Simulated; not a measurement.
# Lu: elastic constants

Aim: for Lu, find the equilibrium cell, relax to small forces and stress and get the elastic tensor.

Computed with an electronic-structure code (DFT PBE, scalar-relativistic, plane waves, PAW, unless a step's input says otherwise).

**Measured values to compare with.**

The values below are compiled ones from reference works and refer to bulk metal. The hcp phase is the stable form of lutetium at ambient pressure.

At 297 K the lattice constants are a = 3.5052 Å and c = 5.5494 Å [1], so the axial ratio lies below the ideal value for close-packed spheres. Thermal expansion, much stronger along c than along a, and zero-point motion make this cell larger than a static one, by roughly 0.3 % in mean length.

The density is given as 9.842 g/cm³ [3], as 9.84 g/cm³ [4], and as 9.842 g/cm³ at 20 °C [5]. These figures differ only in rounding, and they match the density implied by the cell. Because reference works often copy one another, the agreement is not independent confirmation.

The standard entropy at 298 K is 51.0 J/(mol K) [6]. The 4f shell of lutetium is full, so this entropy contains no contribution from disordered 4f moments. The standard enthalpy of sublimation to gaseous atoms is 427.6 kJ/mol [7].

The bulk modulus at room temperature is 47.6 GPa [2].

Lutetium readily dissolves hydrogen, which expands the lattice, so measured values depend on the purity of the metal. The compiled values suit a general comparison with calculation better than a fine test.

Sources

[1] a printed reference work, on crystal structure data of rare earth metals
[2] a printed reference work, on magnetic and structural properties of rare earth metals
[3] a printed reference work, on physical and magnetic constants of rare-earth metals
[4] a printed reference work, on magnetic properties of rare earth metals
[5] a printed reference work, on unit conversions and physical properties of metals
[6] a printed reference work, on thermodynamic properties of rare-earth metals
[7] a printed reference work, on standard thermodynamic properties of inorganic substances

The values used for the comparison:

A printed reference work, monograph reports, for a bulk crystal of Lu at 300 K: bulk modulus 47.6 GPa.

From a printed reference work, data compilation, for a bulk crystal of Lu at 297 K: lattice constant a 3.5052 Å; lattice constant c 5.5494 Å.

How close the calculation comes is told below.

**1. The starting structure**

Symmetry: P6_3/mmc, No. 194, hexagonal system. The conventional cell has a = 3.503 Å, b = 3.503 Å, c = 5.551 Å, α = 90.00°, β = 90.00°, γ = 120.00°. Lu (site symmetry -6m2) is surrounded by 12 Lu at 3.43 to 3.50 Å.

Coordinates:

```cif
data_structure
_symmetry_space_group_name_H-M 'P 1'
_symmetry_Int_Tables_number 1
_cell_length_a 3.5031
_cell_length_b 3.5031
_cell_length_c 5.5509
_cell_angle_alpha 90.000
_cell_angle_beta 90.000
_cell_angle_gamma 120.000
_cell_volume 58.99
loop_
_atom_site_label
_atom_site_type_symbol
_atom_site_fract_x
_atom_site_fract_y
_atom_site_fract_z
_atom_site_occupancy
Lu1 Lu 0.33333 0.66667 0.25000 1
Lu2 Lu 0.66667 0.33333 0.75000 1
```

The structure comes from the Crystallography Open Database.

**2. Probe: one point at the start**

input.yaml reads:

```yaml
crystal:
  lattice:
    - [3.5031, 0.0, 0.0]
    - [-1.75155, 3.033773592, 0.0]
    - [0.0, 0.0, 5.5509]
  atoms:
    - { symbol: Lu, position: [0.3333333333, 0.6666666667, 0.25] }
    - { symbol: Lu, position: [0.6666666667, 0.3333333333, 0.75] }
basis:
  ecutwfc: 420
kpoints:
  mp_grid: { grid: [6, 6, 4] }
hamiltonian:
  xc: pbe
scf:
  occupations: { method: gaussian, width: 0.1 }
output:
  forces: true
  stress: true
  eigenvalues: true
```

Run with:

```
$ dft run input.yaml --threads 1 --pin off --max-ram 2560MiB --backend cpu --events-out ev --progress --plain --runs-dir out
```

The program printed, shortened:

```text
[...]
SCF converged after 9 iterations
Free energy (F): -29464.875803 eV
[...]
E sigma→0 (E₀):  -29464.869311 eV
Entropy (-TS):   -0.012984 eV (-6.492 meV/atom)
Fermi energy:    13.565598 eV
[...]
--- Forces (eV/Å), atoms counted from 1 ---
  atom   1  Lu    -0.00000000    -0.00000000     0.00000000
  atom   2  Lu     0.00000000     0.00000000    -0.00000000
[...]
--- Stress (GPa, compression-positive) ---
       -0.027151      -0.000000       0.000000
       -0.000000      -0.027151      -0.000000
        0.000000      -0.000000      -1.980475
  P = ⅓ Tr σ = -0.6783 GPa (-6.783 kbar)
--- Band table (eV; the first three rows and the last of 21) ---
[...]
```

Wall time 3.3 s (1 thread of Arm Neoverse V2, shared host); peak memory 0.31 GiB.

Read-out: pressure -0.7 GPa, largest force 0.00 eV/Å, gap on this mesh none (metal). By this gap the next run takes a mesh of 15×15×8.

**3. Relaxing cell and atoms**

input.yaml: that of step 2 with these lines changed.

```diff
@@ -11,3 +11,3 @@
 kpoints:
-  mp_grid: { grid: [6, 6, 4] }
+  mp_grid: { grid: [15, 15, 8] }
 hamiltonian:
@@ -20 +20,10 @@
   eigenvalues: true
+  write_density: true
+  write_potential: true
+  elf: true
+  volumetric_format: npy
+relax:
+  adjacent_minimum: "off"
+  f_tol: 0.005
+  max_steps: 80
+  cell: { stress_tol: 0.05 }
```

Run with:

```
$ dft run input.yaml --threads 1 --pin off --max-ram 2560MiB --backend cpu --events-out ev --progress --plain --runs-dir out
```

The program printed, shortened:

```text
Warning: RAYON_NUM_THREADS=1 ignored (pool sized by the plan → 1); use --threads N
band count auto-derived: 31 (N_el = 50.0; filled up to band 25; 30 by the electrons, moments and atoms)
[...]
Pseudopotentials: kind: paw
Pseudopotential: Lu, paw, valence charge 25, recommended cutoff 420 eV (normal), Lu.paw
Functional definition: PBE
[...]
Crystal: 2 atoms, lattice volume = 58.993 Å³
Basis set: ecut = 420 eV, 1117 PW (Γ), exchange–correlation on 48×48×80 points (8 copies of the dense FFT grid, shifted against one another)
Bands: 31, of which v1, the nominal top of the filled ones, is band 25 counted from 1 (24 counted from 0)
Symmetry: 24 space group operations
Space group: P63/mmc (ITA 194), of the structure as read, at distance tolerance 3.9e-5 Å
k-points: 135 of 1800
[...]
  atom   1  Lu     0.00000000    -0.00000000    -0.00000000
  atom   2  Lu     0.00000000     0.00000000     0.00000000
[...]
--- Stress (GPa, compression-positive) ---
       -0.013991      -0.000000       0.000000
       -0.000000      -0.013991      -0.000000
        0.000000      -0.000000       0.003619
  P = ⅓ Tr σ = -0.0081 GPa (-0.081 kbar)
--- Band table (eV; the first three rows and the last of 135) ---
[...]
--- Relaxed structure (3 steps of the walk, 3 accepted, 1 SCFs on fresh bases) ---
  F+E_penalty+E_count = -29464.85837981 eV   max|allowed force component| = 1.480e-16 eV/Å   (the final SCF, on the basis selected at the relaxed cell)
  cell:  # Å, volume = 58.1724 Å³
    - [3.5070645397617413, 2.3108161217774693e-33, -9.243264487109878e-34]
    - [-1.7535322698808706, 3.0372069841452487, 5.622244976021901e-34]
    - [-1.830822587189743e-33, 1.8308225871897431e-34, 5.461331771372667]
  atoms:
    - { symbol: Lu, position: [0.3333333333333332, 0.6666666666666664, 0.24999999999999997] }
    - { symbol: Lu, position: [0.6666666666666665, 0.3333333333333332, 0.7500000000000001] }
```

Run time: 69 s. Hardware: 1 thread of Arm Neoverse V2, shared host; peak memory 0.47 GiB.

Step by step:

| step | energy from step 1 (eV/cell) | largest force component (eV/Å) | pressure (GPa) | volume (Å³) |
| --- | --- | --- | --- | --- |
| 1 | 0.0000 | 0.0000 | -0.61 | 58.99 |
| 2 | -0.0044 | 0.0000 | 0.05 | 58.11 |
| 3 | -0.0044 | 0.0000 | -0.01 | 58.17 |
| 4 | -0.0042 | 0.0000 | -0.01 | 58.17 |

Step 1 is the start. Step 4 repeats the geometry before it on a plane-wave basis chosen anew for that cell, so its energy need not be comparable with the rows above.

|  | before | after | change |
| --- | --- | --- | --- |
| a (Å) | 3.503 | 3.507 | +0.1 % |
| b (Å) | 3.503 | 3.507 | +0.1 % |
| c (Å) | 5.551 | 5.461 | -1.6 % |
| volume (Å³/atom) | 29.50 | 29.09 | -1.4 % |
| shortest distance (Å) | 3.434 | 3.399 | -1.0 % |
| space group (0.01 Å) | P6_3/mmc | P6_3/mmc | same |

The run keeps the 24 symmetry operations of the start, so it could not have lowered the symmetry.

Density in a lattice plane of the grid's cell (edges 3.51 and 5.46 Å, at 0.333 of the third edge), which holds Lu.

Values in e/Å³, 12 rows by 8 columns:
```
 0.13  0.11  0.11  0.15  0.42  1.07  0.87  0.29
 0.19  0.11  0.12  0.34  2.96 13.17  9.72  1.51
 0.25  0.12  0.13  0.56  7.29 40.03 28.39  3.47
 0.19  0.11  0.12  0.34  2.96 13.17  9.72  1.51
 0.13  0.11  0.11  0.15  0.42  1.07  0.87  0.29
 0.11  0.11  0.11  0.12  0.13  0.16  0.15  0.13
 0.13  0.15  0.14  0.12  0.12  0.13  0.12  0.12
 0.19  0.31  0.27  0.16  0.13  0.13  0.13  0.13
 0.26  0.48  0.42  0.20  0.14  0.13  0.13  0.15
 0.19  0.31  0.27  0.16  0.13  0.13  0.13  0.13
 0.13  0.15  0.14  0.12  0.12  0.13  0.12  0.12
 0.11  0.11  0.11  0.12  0.13  0.16  0.15  0.13
```
Columns run along the first of these edges and rows up along the second, over one cell in 8 and 12 even steps from the bottom left corner. Atoms in the plane (fractional): Lu at (0.67, 0.75).

ELF in the same plane.

Ten even steps from '0' (0.10) to '9' (0.86):
```
1344321000111000
0244210025665310
0023100379999741
0012001699999972
0011002799999983
0012001699999972
0023100379999741
0244210025665310
1344321000111000
2333332110000012
1111112233333332
0000001245666431
0000000136776420
0011100025776310
0122100025776310
0011100025776310
0000000136776420
0000001245666431
1111112233333332
2333332110000012
```
Columns run along the first of these edges and rows up along the second, over one cell in 16 and 20 even steps from the bottom left corner. Atoms in the plane (fractional): Lu at (0.67, 0.75).

Both are smooth fields of the valence electrons: close to the nuclei they are not physical.

Outside the cores ELF peaks at 0.74 between the atoms, 2.4 Å from Lu.

**4. Tight relaxation for the response runs, with the smearing for a metal**

The response runs start from a cell at rest, found with their own mesh and filling of the bands.

input.yaml reads:

```yaml
crystal:
  lattice:
    - [3.5070645398, 0.0, 0.0]
    - [-1.7535322699, 3.0372069841, 0.0]
    - [0.0, 0.0, 5.4613317714]
  atoms:
    - { symbol: Lu, position: [0.3333333333, 0.6666666667, 0.25] }
    - { symbol: Lu, position: [0.6666666667, 0.3333333333, 0.75] }
basis:
  ecutwfc: 420
kpoints:
  mp_grid: { grid: [15, 15, 8] }
hamiltonian:
  xc: pbe
scf:
  occupations: { method: fermi_dirac, width: 0.15 }
output:
  forces: true
  stress: true
  eigenvalues: true
relax:
  adjacent_minimum: "off"
  f_tol: 0.001
  max_steps: 60
  cell: { stress_tol: 0.01 }
```

Run with:

```
$ dft run input.yaml --threads 1 --pin off --max-ram 2560MiB --backend cpu --events-out ev --progress --plain --runs-dir out
```

The program printed, shortened:

```text
Warning: RAYON_NUM_THREADS=1 ignored (pool sized by the plan → 1); use --threads N
band count auto-derived: 31 (N_el = 50.0; filled up to band 25; 30 by the electrons, moments and atoms)
[...]
Pseudopotentials: kind: paw
Pseudopotential: Lu, paw, valence charge 25, recommended cutoff 420 eV (normal), Lu.paw
Functional definition: PBE
[...]
Crystal: 2 atoms, lattice volume = 58.172 Å³
Basis set: ecut = 420 eV, 1105 PW (Γ), exchange–correlation on 48×48×80 points (8 copies of the dense FFT grid, shifted against one another)
Bands: 31, of which v1, the nominal top of the filled ones, is band 25 counted from 1 (24 counted from 0)
Symmetry: 24 space group operations
Space group: P63/mmc (ITA 194), of the structure as read, at distance tolerance 3.9e-5 Å
k-points: 135 of 1800
[...]
Entropy (-TS):   -0.225754 eV (-112.877 meV/atom)
Fermi energy:    13.628918 eV
[...]
--- Forces (eV/Å), atoms counted from 1 ---
  atom   1  Lu     0.00000000    -0.00000000     0.00000000
  atom   2  Lu    -0.00000000     0.00000000     0.00000000
[...]
--- Stress (GPa, compression-positive) ---
        0.001195      -0.000000       0.000000
       -0.000000       0.001195       0.000000
        0.000000       0.000000       0.003662
  P = ⅓ Tr σ = 0.0020 GPa (0.020 kbar)
--- Band table (eV; the first three rows and the last of 135) ---
[...]
--- Relaxed structure (3 steps of the walk, 3 accepted, 1 SCFs on fresh bases) ---
  F+E_penalty+E_count = -29464.97094256 eV   max|allowed force component| = 2.544e-17 eV/Å   (the final SCF, on the basis selected at the relaxed cell)
  cell:  # Å, volume = 58.5748 Å³
    - [3.505924570014298, 0.0, 0.0]
    - [-1.752962285007149, 3.036219741384417, 0.0]
    - [0.0, 0.0, 5.502685726050632]
  atoms:
    - { symbol: Lu, position: [0.33333333333333337, 0.6666666666666667, 0.25] }
    - { symbol: Lu, position: [0.6666666666666667, 0.33333333333333337, 0.75] }
```

Wall time 58 s (1 thread of Arm Neoverse V2, shared host); peak memory 0.46 GiB.

The steps of the relaxation:

| step | E - E(step 1) (eV/cell) | largest force component (eV/Å) | pressure (GPa) | volume (Å³) |
| --- | --- | --- | --- | --- |
| 1 | 0.0000 | 0.0000 | 0.31 | 58.17 |
| 2 | -0.0008 | 0.0000 | -0.03 | 58.61 |
| 3 | -0.0008 | 0.0000 | 0.00 | 58.57 |
| 4 | -0.0009 | 0.0000 | 0.00 | 58.57 |

Step 1 is the start. Step 4 repeats the geometry before it on a plane-wave basis chosen anew for that cell, so its energy need not be comparable with the rows above.

|  | before | after | change |
| --- | --- | --- | --- |
| a (Å) | 3.507 | 3.506 | 0.0 % |
| b (Å) | 3.507 | 3.506 | 0.0 % |
| c (Å) | 5.461 | 5.503 | +0.8 % |
| volume (Å³/atom) | 29.09 | 29.29 | +0.7 % |
| shortest distance (Å) | 3.399 | 3.416 | +0.5 % |
| space group (0.01 Å) | P6_3/mmc | P6_3/mmc | same |

Forces and stress were held to the start's 24 operations: a distortion of lower symmetry was not tested.

(Part 1 of 2 ends here.)
